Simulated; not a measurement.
# MnF2 (P4_2/mnm): electronic structure

Aim: bands, density of states, charges and moments of MnF2 (P4_2/mnm) at its relaxed cell.

Method: DFT PBE+U (U_eff = 3.9 eV on Mn 3d), scalar-relativistic, plane waves, PAW.

## 1. The structure to begin with

The structure is tetragonal, space group P4_2/mnm (No. 136). The conventional cell has a = 4.981 Å, b = 4.981 Å, c = 3.358 Å, α = 90.00°, β = 90.00°, γ = 90.00°. Around Mn (site symmetry mmm) lie 6 F at 2.15 to 2.17 Å. Around F (site symmetry m2m) lie 3 Mn at 2.15 to 2.17 Å.

Coordinates:

```xyz
6
Lattice="4.9805 0.0000 0.0000 0.0000 4.9805 0.0000 0.0000 0.0000 3.3582" Properties=species:S:1:pos:R:3 pbc="T T T"
Mn    0.0000    0.0000    0.0000
Mn    2.4903    2.4903    1.6791
F     1.5193    1.5193    0.0000
F     0.9709    4.0096    1.6791
F     3.4612    3.4612    0.0000
F     4.0096    0.9709    1.6791
```

Starting moments: Mn 4.70, -4.70 μB.

## 2. Bands and density of states at the final cell

File input.yaml:

```yaml
crystal:
  lattice:
    - [4.9805154259, 3.0e-10, 0.0]
    - [3.0e-10, 4.9805154259, 0.0]
    - [0.0, 0.0, 3.3582089779]
  atoms:
    - { symbol: Mn, position: [0.0, 0.0, 0.0], spin: 4.7 }
    - { symbol: Mn, position: [0.5, 0.5, 0.5], spin: -4.7 }
    - { symbol: F, position: [0.3050554749, 0.3050554749, 0.0] }
    - { symbol: F, position: [0.1949445244, 0.8050554756, 0.5] }
    - { symbol: F, position: [0.6949445251, 0.6949445251, 0.0] }
    - { symbol: F, position: [0.8050554756, 0.1949445244, 0.5] }
basis:
  ecutwfc: 420
  ecutrho_ratio: 4
kpoints:
  mp_grid: { grid: [4, 4, 6] }
  band_path:
    path:
      - [[0.0, 0.0, 0.0], [0.0, 0.5, 0.0], [0.5, 0.5, 0.0], [0.0, 0.0, 0.0], [0.0, 0.0, 0.5], [0.0, 0.5, 0.5], [0.5, 0.5, 0.5], [0.0, 0.0, 0.5]]
      - [[0.0, 0.5, 0.0], [0.0, 0.5, 0.5]]
      - [[0.5, 0.5, 0.0], [0.5, 0.5, 0.5]]
    npoints: 14
hamiltonian:
  xc: pbe
  hubbard: { sites: [{ species: Mn, l: d, u_eff: 3.9 }] }
scf:
  occupations: { method: gaussian, width: 0.05 }
  lower_state_search: "off"
  n_extra_bands: 25
output:
  forces: true
  stress: true
  eigenvalues: true
  populations: true
  hubbard: { sites: [{ species: Mn, l: d }] }
  dos: { projected: true, de: 0.02, nscf_kmesh: { grid: [6, 6, 9] } }
  bader: true
magnetization:
  spin_polarized: true
checkpoint:
  read: start.run
  write: ck
  compress: false
  write_wavefunctions: false
  write_every: 100000
```

start.run is the folder with the converged state of an earlier run on this cell.

The run is started by

```sh
$ dft run input.yaml --threads 4 --pin off --max-ram 10240MiB --backend cpu --events-out ev --progress --plain --runs-dir out
```

Q: Predict the outcome of this session. Wanted: pressure; gap; spin moments in spheres; Bader charges.

The runs gave:

| quantity | value |
| --- | --- |
| pressure | -0.02 GPa |
| gap | 3.63 eV on the path, indirect |
| spin moments in spheres | Mn 4.28, -4.28 μB |
| Bader charges | Mn +1.64; F -0.82 e |

In words: Only this one magnetic order is considered here. It has an indirect gap of 3.63 eV on the path (valence top at X, conduction bottom at Γ); the top 0.3 eV of the valence band is led by Mn 3d (56 % of the projected weight, then F 2p with 43 %), the lowest 1.5 eV of the conduction band by Mn 4s (76 % of the projected weight). Mn gives up the most charge, +1.64 e by Bader's partition. Measured lattice constant a of MnF2: 4.874 Å (quoted in “SENJU: a new time-of-flight single-crystal neutron diffractometer at J-PARC”, 2016, pmc:4762571). This calculation gives 4.981 Å (+2.2 %). The calculation is for 0 K without zero-point motion. Measured lattice constant c of MnF2: 3.3099 Å (a printed reference work, textbook). This calculation gives 3.358 Å (+1.5 %). Open d and f shells can converge to several self-consistent states; these numbers belong to the ones reached here.

**Sources of the measured values.**

“SENJU: a new time-of-flight single-crystal neutron diffractometer at J-PARC”, 2016, pmc:4762571 quotes, for a bulk crystal of MnF2: lattice constant a 4.874 Å.

From a printed reference work, textbook, for a bulk crystal of MnF2: lattice constant c 3.3099 Å.

The run behind this (6 atoms in its input, 2 SCF iterations) needed 55 s on 4 threads of Intel Xeon at 2.5 GHz (Skylake/Cascade Lake), with a peak memory of 1 GiB. The host was shared, so the time is rough. The program was a development build.
